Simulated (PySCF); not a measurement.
# PBE/def2-TZVPPD run of As2 (SMILES [As]#[As])

What is the energy change on altering one bond length of As2 at PBE/def2-TZVPPD? Input form: a Python script.

The calculation is run with PySCF 2.14.0.

5 further runs of the same task are left out: 5 set aside as unsound or not needed. Runs told in other sessions of the task aren't counted.

**Experimental background.**

The values describe the free arsenic dimer and come from reference works. For the ground state, X ¹Σg⁺, the compiled equilibrium bond length is 2.103 Å [1] and the compiled harmonic frequency ωe is 429.6 cm⁻¹ [1]. Both refer to the minimum of the potential curve, so a computed bond length and harmonic frequency can be set directly beside them.

The dissociation energy is given as 3.96 eV [1], 91 kcal/mol [3] and 91.6 kcal/mol [4], the last being an old compiled value. The three agree to within 1 kcal/mol, but reference works often draw on the same measurements, so this need not be independent confirmation. The energy is that of breaking the whole triple bond, and the separated atoms have to be computed in their spin-polarised quartet ground state.

The first ionisation potential is compiled as 9.69 eV [2]. It is a difference in total energy between cation and molecule, not an orbital energy.

The enthalpy of formation of the gas from the elements is listed as 53.30 kcal/mol at 0 K [5] and 53.1 kcal/mol at 298.15 K [5]. These are old values and later evaluations are lower, so neither is a sound benchmark. The comparison would also test the description of solid arsenic, the reference state, as much as that of the molecule.

Sources

[1] a printed reference work, on molecular orbitals and spectroscopic parameters of dimers
[2] a printed reference work, on ionic radii, ionisation potentials and electron affinities
[3] a printed reference work, on polar covalent bond energies of small molecules
[4] a printed reference work, on covalent bond energies and electronegativity of elements
[5] a printed reference work, on standard thermochemical data for arsenic and barium compounds

The runs below aren't set against these values.

**1. The system as given**

The species is As2 (2 atoms), meant as a singlet with charge 0. As SMILES, `[As]#[As]`. Geometry: a GFN2-xTB relaxation, a rough one for these elements and not checked as a minimum.

Bond lengths: As1–As2 2.094 Å.

**2. The energy at PBE/def2-TZVPPD**

calc.py

```python
from pyscf import gto, dft

system = gto.M(
    atom='As 0.000000 0.000000 0.000000; As 0.000000 0.000000 2.093970',
    charge=0,
    max_memory=1860,
    verbose=4,
    basis='def2-tzvppd',
)

mf = dft.RKS(system, xc='pbe')
mf.conv_tol = 1e-10
mf.grids.level = 5
mf.kernel()
if not mf.converged:
    mf = mf.newton().run(mf.mo_coeff, mf.mo_occ)

e_final = mf.e_tot
print('E = %.10f Eh' % e_final)
```

Launch:

```bash
OMP_NUM_THREADS=1 python calc.py
```

What it wrote:

```text
PySCF version 2.14.0

[INPUT] num. atoms = 2
[INPUT] num. electrons = 66
[INPUT] charge = 0
[INPUT] spin (= nelec alpha-beta = 2S) = 0
[INPUT] symmetry False subgroup None
[INPUT] Mole.unit = angstrom
[INPUT] Symbol           X                Y                Z      unit          X                Y                Z       unit  Magmom
[INPUT]  1 As     0.000000000000   0.000000000000   0.000000000000 AA    0.000000000000   0.000000000000   0.000000000000 Bohr   0.0
[INPUT]  2 As     0.000000000000   0.000000000000   2.093970000000 AA    0.000000000000   0.000000000000   3.957029813056 Bohr   0.0

nuclear repulsion = 275.206417805355
number of shells = 36
number of NR pGTOs = 218
number of NR cGTOs = 108
basis = def2-tzvppd
ecp = {}

******** <class 'pyscf.dft.rks.RKS'> ********
method = RKS
initial guess = minao
damping factor = 0
level_shift factor = 0
DIIS = <class 'pyscf.scf.diis.CDIIS'>
diis_start_cycle = 1
diis_space = 8
diis_damp = 0
SCF conv_tol = 1e-10
SCF conv_tol_grad = None
SCF max_cycles = 50
direct_scf = True
direct_scf_tol = 1e-13
XC library pyscf.dft.libxc version 7.0.0
    S. Lehtola, C. Steigemann, M. J.T. Oliveira, and M. A.L. Marques.,  SoftwareX 7, 1–5 (2018)
XC functionals = pbe
    J. P. Perdew, K. Burke, and M. Ernzerhof.,  Phys. Rev. Lett. 77, 3865 (1996)
    J. P. Perdew, K. Burke, and M. Ernzerhof.,  Phys. Rev. Lett. 78, 1396 (1997)
    J. P. Perdew, K. Burke, and M. Ernzerhof.,  Phys. Rev. Lett. 77, 3865 (1996)
    J. P. Perdew, K. Burke, and M. Ernzerhof.,  Phys. Rev. Lett. 78, 1396 (1997)
radial grids:
    Treutler-Ahlrichs [JCP 102, 346 (1995); DOI:10.1063/1.469408] (M4) radial grids

becke partition: Becke, JCP 88, 2547 (1988); DOI:10.1063/1.454033
pruning grids: <function nwchem_prune>
grids dens level: 5
symmetrized grids: False
atomic radii adjust function: <function treutler_atomic_radii_adjust>
small_rho_cutoff = 0
Set gradient conv threshold to 1e-05
Initial guess from minao.
tot grids = 89472
init E= -4469.79127078367
  HOMO = -0.273617065659377  LUMO = -0.146548325697481  gap/eV = 3.45772
cycle= 1 E= -4471.06244457285  delta_E= -1.27  |g|= 0.716  |ddm|= 1.83
  HOMO = -0.225497535670423  LUMO = -0.118553330816446  gap/eV = 2.91010
cycle= 2 E= -4471.06361253476  delta_E= -0.00117  |g|= 0.706  |ddm|= 0.648
  HOMO = -0.236669759899313  LUMO = -0.120359059048907  gap/eV = 3.16498
cycle= 3 E= -4471.09849255126  delta_E= -0.0349  |g|= 0.0266  |ddm|= 0.324
  HOMO = -0.241640434749679  LUMO = -0.124696136835362  gap/eV = 3.18222
cycle= 4 E= -4471.09861825304  delta_E= -0.000126  |g|= 0.00809  |ddm|= 0.0402
  HOMO = -0.240601342648672  LUMO = -0.12412165250167  gap/eV = 3.16957
cycle= 5 E= -4471.09863725073  delta_E= -1.9e-05  |g|= 0.00121  |ddm|= 0.00942
  HOMO = -0.24055075652843  LUMO = -0.123998115339744  gap/eV = 3.17156
cycle= 6 E= -4471.09863773385  delta_E= -4.83e-07  |g|= 9.59e-05  |ddm|= 0.0019
  HOMO = -0.240564023147073  LUMO = -0.124011638126728  gap/eV = 3.17155
cycle= 7 E= -4471.09863773513  delta_E= -1.28e-09  |g|= 3.85e-06  |ddm|= 0.000103
  HOMO = -0.240562829579973  LUMO = -0.124010679941132  gap/eV = 3.17155
cycle= 8 E= -4471.09863773514  delta_E= -7.28e-12  |g|= 2.11e-07  |ddm|= 6.24e-06
  HOMO = -0.240562902672155  LUMO = -0.124010724265851  gap/eV = 3.17155
Extra cycle  E= -4471.09863773515  delta_E= -7.28e-12  |g|= 2.3e-07  |ddm|= 5.83e-07
converged SCF energy = -4471.09863773515
E = -4471.0986377351 Eh
```

Run time: 8.4 s. Hardware: 1 thread of Arm Neoverse V2, shared host; peak memory 0.54 GiB.

**3. The distorted shape, same level**

input.py

```python
from pyscf import gto, dft

mol = gto.M(
    atom=[
    ('As', (0.000000, 0.000000, -0.628230)),
    ('As', (0.000000, 0.000000, 2.093970)),
],
    charge=0,
    max_memory=1860,
    verbose=3,
    basis='def2-tzvppd',
)

calc0 = dft.RKS(mol)
calc0.xc = 'pbe'
calc0.conv_tol = 1e-10
calc0.grids.level = 5
calc0.kernel()
if not calc0.converged:
    calc0 = calc0.newton().run(calc0.mo_coeff, calc0.mo_occ)

e_tot = calc0.e_tot
print('E(%s) = %.9f' % ('PBE', e_tot))
```

Launch:

```bash
OMP_NUM_THREADS=1 python input.py
```

What it wrote:

```text
converged SCF energy = -4471.01781427887
E(PBE) = -4471.017814279
```

Run time: 9 s. Hardware: 1 thread of Arm Neoverse V2, shared host; peak memory 0.54 GiB.

**4. Results**

Level: PBE/def2-TZVPPD.

| quantity | value |
| --- | --- |
| first shape: total energy | -4471.09864 Eh |
| first shape: dipole moment | 0.00 D |
| first shape: HOMO energy | -6.55 eV |
| first shape: LUMO energy | -3.37 eV |
| first shape: HOMO–LUMO gap | 3.17 eV |
| distorted shape: total energy | -4471.01781 Eh |
| distorted shape: dipole moment | 0.00 D |
| distorted shape: HOMO energy | -5.72 eV |
| distorted shape: LUMO energy | -4.40 eV |
| distorted shape: HOMO–LUMO gap | 1.32 eV |
| energy change with the As1–As2 bond stretched from 2.094 to 2.722 Å | 2.199 eV |

In words: With the As1–As2 bond stretched from 2.094 to 2.722 Å the energy rises by 2.20 eV (51 kcal/mol). The first shape isn't relaxed at this level, so the change isn't measured from a minimum.
